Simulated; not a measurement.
# SnSe2: band edges up the ladder

How do gap and band edges of SnSe2 move from rung to rung, and at what price?

Computed with an electronic-structure code (DFT PBE+D3(BJ), scalar-relativistic, plane waves, PAW, unless a step's input says otherwise).

That is the level of the relaxation; later steps name their own.

## 1. The structure to begin with

Symmetry: P-3m1, No. 164, trigonal system. Conventional cell: a = 3.809 Å, b = 3.809 Å, c = 6.142 Å, α = 90.00°, β = 90.00°, γ = 120.00°. Sn (site symmetry -3m) has 6 Se at 2.68 Å as nearest neighbours. Around Se (site symmetry 3m) lie 3 Sn at 2.68 Å.

Structure file:

```
Sn Se
1.0
     3.80907    0.00000    0.00000
    -1.90453    3.29875    0.00000
     0.00000    0.00000    6.14224
Sn Se
1 2
Direct
  0.00000 0.00000 0.00000
  0.33333 0.66667 0.25000
  0.66667 0.33333 0.75000
```

(A quick probe on a coarse mesh, which set the mesh and smearing, is not shown.)

## 3. A loose first relaxation

input.yaml

```yaml
crystal:
  lattice:
    - [3.80906514, 0.0, 0.0]
    - [-1.90453257, 3.29874718, 0.0]
    - [0.0, 0.0, 6.14223529]
  atoms:
    - { symbol: Sn, position: [0.0, 0.0, 0.0] }
    - { symbol: Se, position: [0.33333333, 0.66666667, 0.25] }
    - { symbol: Se, position: [0.66666667, 0.33333333, 0.75] }
basis:
  ecutwfc: 420
kpoints:
  mp_grid: { grid: [6, 6, 4] }
hamiltonian:
  xc: pbe
  dispersion: d3bj
scf:
  occupations: { method: gaussian, width: 0.1 }
output:
  forces: true
  stress: true
  eigenvalues: true
relax:
  adjacent_minimum: "off"
  f_tol: 0.05
  max_steps: 80
  cell: { stress_tol: 0.5 }
```

On the command line:

```sh
$ dft run input.yaml --threads 2 --pin off --max-ram 5120MiB --backend cpu --events-out ev --progress --plain --runs-dir out
```

Further runs follow: the relaxation; relaxing again on a mesh for the new cell; band edges over the whole zone; levels with PBE+D3(BJ); the run at PBE+D3(BJ), spin-orbit coupling.

**Question.** What will these runs give? Wanted: relaxed cell; volume; gap, PBE+D3(BJ); gap, PBE+D3(BJ), spin-orbit coupling.

The runs gave:

| quantity | value |
| --- | --- |
| relaxed cell | a = 3.840 Å, b = 3.840 Å, c = 6.010 Å, α = 90.00°, β = 90.00°, γ = 120.00° |
| space group (0.01 Å) | P-3m1 (No. 164) |
| volume | 25.58 Å³/atom |
| gap, PBE+D3(BJ) | 0.34 eV, indirect |
| gap, PBE+D3(BJ), spin-orbit coupling | 0.32 eV, indirect |

**Reading.** The relaxed volume is 0.6 % smaller than at the start. The shape changed too: the edges of the input's cell moved by +0.8, +0.8, -2.2 %. Measured lattice constant a of SnSe2: 3.811 Å (a printed reference work, data compilation). This calculation gives 3.840 Å (+0.8 %). 1 more, off the median of the measured values, is set aside. Measured lattice constant c of SnSe2: 6.137 Å (powder; “Spacing Dependent and Doping Independent Superconductivity in Intercalated 1T Two Dimensional SnSe2”, 2019, arxiv:1903.08036). This calculation gives 6.010 Å (-2.1 %). 2 values of this kind are on record in papers (6.12 to 6.137 Å); this one was drawn at random among those near their median. That is the cell relaxed with PBE+D3(BJ), without thermal expansion or zero-point motion. All levels agree on the gap. PBE+D3(BJ), spin-orbit coupling took about 4.9 times the CPU time of PBE+D3(BJ), on unlike meshes where the table says so.

The gaps are Kohn-Sham values of a semilocal functional, not quasiparticle or optical gaps. Such gaps usually fall short of the measured ones.

**Sources of the measured values.**

A printed reference work, data compilation reports, for a bulk crystal of SnSe2: lattice constant a 3.811 Å.

From “Spacing Dependent and Doping Independent Superconductivity in Intercalated 1T Two Dimensional SnSe2”, 2019, arxiv:1903.08036, for a powder of SnSe2: lattice constant c 6.137 Å.

Time and hardware: 7 timed runs behind this (inputs of 3 atoms) needed 2.3 to 46 s of wall time each (median 15 s), on 2 threads of Intel Xeon at 2.7 GHz. Among them: PBE+D3(BJ) single point, 2.3 s; PBE+D3(BJ) cell relaxation (3 runs), 9.5 to 26 s each. The times give a sense of scale, and aren't a controlled comparison. The hosts were shared with other jobs. The program was a development build.
